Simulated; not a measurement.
# HfC (Fm-3m): equation of state with a fit, by script

Where is the equilibrium volume of HfC (Fm-3m), and how stiff is it? Wanted for HfC (Fm-3m): an equation of state with a fit.

Computed with an electronic-structure code, driven from Python. Level of theory: DFT PBEsol, plane waves, PAW.

**Experimental background.**

Hafnium carbide has the rock-salt structure ($Fm\bar{3}m$), with carbon in the octahedral holes of a face-centred cubic hafnium lattice and strong Hf–C bonds of mixed covalent, ionic and metallic character. The phase tolerates many carbon vacancies and its properties shift with carbon content, so the compiled values below are not fine tests of a calculation on stoichiometric HfC.

Reference works give the cubic cell edge as $4.638$ Å [7] and $4.64$ Å [9]; a third prints $4.641$ under the unit kX [8], though the number fits ångströms. At room temperature, zero-point motion and thermal expansion together enlarge the cell by roughly 0.1–0.2% over a static lattice, which is more than these values differ among themselves. The compiled X-ray density is $12.67$ g/cm³ [12], and a handbook gives $12.7$ g/cm³ [11]. An older handbook figure of $12.2$ g/cm³ [10] is too low for the ideal crystal with this cell.

The stiffness of the Hf–C network shows in the elastic modulus, measured by nanoindentation on a hot-pressed polycrystal at room temperature as $428 \pm 32$ GPa [1]. Compiled moduli are $433$ GPa [3] and $464$ GPa [2], the latter for hard-coating material, with a Poisson ratio of $0.18$ [2]. The first lies within the measured uncertainty and the second just above it.

Compiled mean linear expansion coefficients are $6.59 \times 10^{-6}$ K⁻¹ over 0–1200 °C [13] and $6.6 \times 10^{-6}$ K⁻¹ over 20–1500 °C [14]. An older value of $5.60 \times 10^{-6}$ K⁻¹ over 20–1000 °C [9] is low beside later measurements.

For the enthalpy of formation from the elements, compilations give $-230.1$ kJ/mol [4], $-251.04$ kJ/mol at 298 K [6] and $-60.1$ kcal/mol at 298.15 K [5]. The last two nearly coincide once converted, but both may be too negative.

In X-ray photoemission from an oxygen-deficient hafnium oxide film annealed in vacuum, a C 1s component at $282$ eV is attributed to Hf–C bonds, supported by new Hf 4f doublets [15]. It belongs to a carbide surface layer, not to bulk HfC.

Sources

[1] "High-entropy high-hardness metal carbides discovered by entropy descriptors" (2018, arXiv:1811.07730)
[2] a printed reference work, on hard coating materials and their mechanical thermal properties
[3] a printed reference work, on properties of hard compounds for cemented carbide tools
[4] a printed reference work, on thermochemical data of elements and inorganic compounds
[5] a printed reference work, on standard thermochemical properties of inorganic compounds
[6] a printed reference work, on heats of formation of ceramic compounds
[7] a printed reference work, on crystal data of ultrahigh-temperature ceramics and nitrides
[8] a printed reference work, on carbide, nitride and boride phases in superalloys
[9] a printed reference work, on properties of boride, silicide and carbide ceramics
[10] a printed reference work, on composition and properties of non-oxide ceramics
[11] a printed reference work, on thermal and electrical properties of inorganic compounds
[12] a printed reference work, on densities of metal borides and carbides
[13] a printed reference work, on physical properties of refractory transition metal compounds
[14] a printed reference work, on ultra-high temperature boride and carbide ceramics properties
[15] "Hafnium carbide formation in oxygen deficient hafnium oxide thin films" (2016, arXiv:1606.08227)

This is context; the session makes no direct comparison.

### Step 1. The system

The structure is cubic, space group Fm-3m (No. 225). Conventional cell: a = 4.650 Å, b = 4.650 Å, c = 4.650 Å, α = 90.00°, β = 90.00°, γ = 90.00°. Around Hf (site symmetry m-3m) lie 6 C at 2.33 Å. C (site symmetry m-3m) has 6 Hf at 2.33 Å as nearest neighbours.

No structure file is read: the coordinates are typed or built in the script.

### Step 2. Script

run_eos.py

```python
import dft
import numpy as np

VECTORS = np.array([
    [0.0, 2.325, 2.325],
    [2.325, 0.0, 2.325],
    [2.325, 2.325, 0.0],
])
SITES = [
    ('Hf', (0.5, 0.5, 0.5)),
    ('C', (0.0, 0.0, 0.0)),
]


def build(cell):
    crystal = dft.Crystal(lattice=dft.Lattice.of(cell))
    for symbol, position in SITES:
        crystal = crystal.atom(symbol, position)
    return crystal

volumes, energies, pressures = [], [], []
for scale in np.linspace(0.88, 1.12, 7):
    cell = VECTORS * scale ** (1 / 3)
    model = (
        build(cell).calculation()
        .pseudopotentials('paw')
        .occupations('Fermi-Dirac', width=50 * dft.meV)
        .functional('pbesol')
        .basis(500)
        .kpoints(11, 11, 11)
        .stress()
    )
    report = model.run(threads=1, pin='off').report
    volumes.append(abs(np.linalg.det(cell)) / len(SITES))
    energies.append(report['free_energy_ev'] / len(SITES))
    pressures.append(np.trace(report['stress_gpa']) / 3)
    print(f'V = {volumes[-1]:8.4f} A^3/atom  F = {energies[-1]:.5f} eV/atom  P = {pressures[-1]:8.3f} GPa')

x = np.array(volumes) ** (-2 / 3)
poly = np.polynomial.Polynomial.fit(x, energies, 3).convert()
roots = poly.deriv().roots()
x0 = min((r.real for r in roots if abs(r.imag) < 1e-9 and poly.deriv(2)(r.real) > 0), key=lambda r: abs(r - x.mean()))
v0 = x0 ** -1.5
b0 = 4 / 9 * poly.deriv(2)(x0) * v0 ** (-7 / 3) * 160.21766
b1 = 4 + 2 / 3 * x0 * poly.deriv(3)(x0) / poly.deriv(2)(x0)
print(f'V0 = {v0:.4f} A^3/atom, B0 = {b0:.1f} GPa, dB/dP = {b1:.2f}')
```

### Step 3. The calls as engine input

The engine receives this input (first run):

```yaml
crystal:
  lattice:
    - [0.0, 2.228010233534195, 2.228010233534195]
    - [2.228010233534195, 0.0, 2.228010233534195]
    - [2.228010233534195, 2.228010233534195, 0.0]
  atoms:
    - { symbol: Hf, position: [0.5, 0.5, 0.5] }
    - { symbol: C, position: [0.0, 0.0, 0.0] }
basis:
  ecutwfc: 500.0
kpoints:
  mp_grid:
    grid: [11, 11, 11]
hamiltonian:
  xc: pbesol
  pseudopotentials:
    kind: paw
scf:
  occupations:
    method: fermi_dirac
    width: 0.05
output:
  stress: true
```

### Step 4. Launch

Started as:

```bash
$ python run_eos.py
```

The log of the run:

```text
V =  11.0599 A^3/atom  F = -7923.25373 eV/atom  P =   30.177 GPa
V =  11.5626 A^3/atom  F = -7923.32441 eV/atom  P =   15.380 GPa
V =  12.0654 A^3/atom  F = -7923.35312 eV/atom  P =    3.330 GPa
V =  12.5681 A^3/atom  F = -7923.34762 eV/atom  P =   -6.503 GPa
V =  13.0708 A^3/atom  F = -7923.31418 eV/atom  P =  -14.542 GPa
V =  13.5735 A^3/atom  F = -7923.25791 eV/atom  P =  -21.105 GPa
V =  14.0762 A^3/atom  F = -7923.18301 eV/atom  P =  -26.448 GPa
V0 = 12.2243 A^3/atom, B0 = 247.7 GPa, dB/dP = 3.94
```

Run time: 11 s. Hardware: 1 thread of Arm Neoverse V2, shared host; peak memory 0.4 GiB.

### Step 5. Inputs of later runs

The engine's inputs for some of the other runs:

Run 2, against run 1:

```diff
@@ -3,3 +3,3 @@
-    - [0.0, 2.228010233534195, 2.228010233534195]
-    - [2.228010233534195, 0.0, 2.228010233534195]
-    - [2.228010233534195, 2.228010233534195, 0.0]
+    - [0.0, 2.2612690209588404, 2.2612690209588404]
+    - [2.2612690209588404, 0.0, 2.2612690209588404]
+    - [2.2612690209588404, 2.2612690209588404, 0.0]
```

Run 3, against run 1:

```diff
@@ -3,3 +3,3 @@
-    - [0.0, 2.228010233534195, 2.228010233534195]
-    - [2.228010233534195, 0.0, 2.228010233534195]
-    - [2.228010233534195, 2.228010233534195, 0.0]
+    - [0.0, 2.2935772291273375, 2.2935772291273375]
+    - [2.2935772291273375, 0.0, 2.2935772291273375]
+    - [2.2935772291273375, 2.2935772291273375, 0.0]
```

Run 7, against run 1:

```diff
@@ -3,3 +3,3 @@
-    - [0.0, 2.228010233534195, 2.228010233534195]
-    - [2.228010233534195, 0.0, 2.228010233534195]
-    - [2.228010233534195, 2.228010233534195, 0.0]
+    - [0.0, 2.4145097573607637, 2.4145097573607637]
+    - [2.4145097573607637, 0.0, 2.4145097573607637]
+    - [2.4145097573607637, 2.4145097573607637, 0.0]
```

### Step 6. What each run gave

One row for each of the 7 runs:

```
run  volume (Å³/atom)  energy from run 3 (meV/atom)  pressure (GPa)  SCF cycles  CPU time (s)
  1            11.060                         99.39           30.18           6           1.3
  2            11.563                         28.71           15.38           6           1.2
  3            12.065                          0.00            3.33           6           1.2
  4            12.568                          5.50           -6.50           6           1.2
  5            13.071                         38.94          -14.54           6           1.3
  6            13.574                         95.21          -21.11           6           1.5
  7            14.076                        170.11          -26.45           6           1.5
```

Energies are free energies F = E - TS of the smeared occupations. 

### Step 7. Summary of results

| quantity | value |
| --- | --- |
| runs compared | 7 |
| range of energy | 170.11 meV/atom |
| lowest point, volume (Å³/atom) | 12.065 |
| equilibrium volume (fit) | 12.22 Å³/atom |
| bulk modulus (fit) | 248 GPa |

A third-order Birch-Murnaghan fit through the 7 points has its minimum at 12.22 Å³ an atom, 2.7 % below the typed cell, with a bulk modulus of 248 GPa and dB/dP = 3.9. From that minimum the energy rises by 101.0 meV an atom on the compressed side and 171.7 meV on the expanded side. The mesh is modest for a metal, so energies can be off by several to tens of meV an atom and pressures by half a GPa or more; differences at equal mesh fare better. Pressure is positive in compression. Spin-orbit coupling, which matters for elements this heavy, is left out. At these settings the cell as given stands under about -7 GPa, so it isn't at this functional's equilibrium volume.
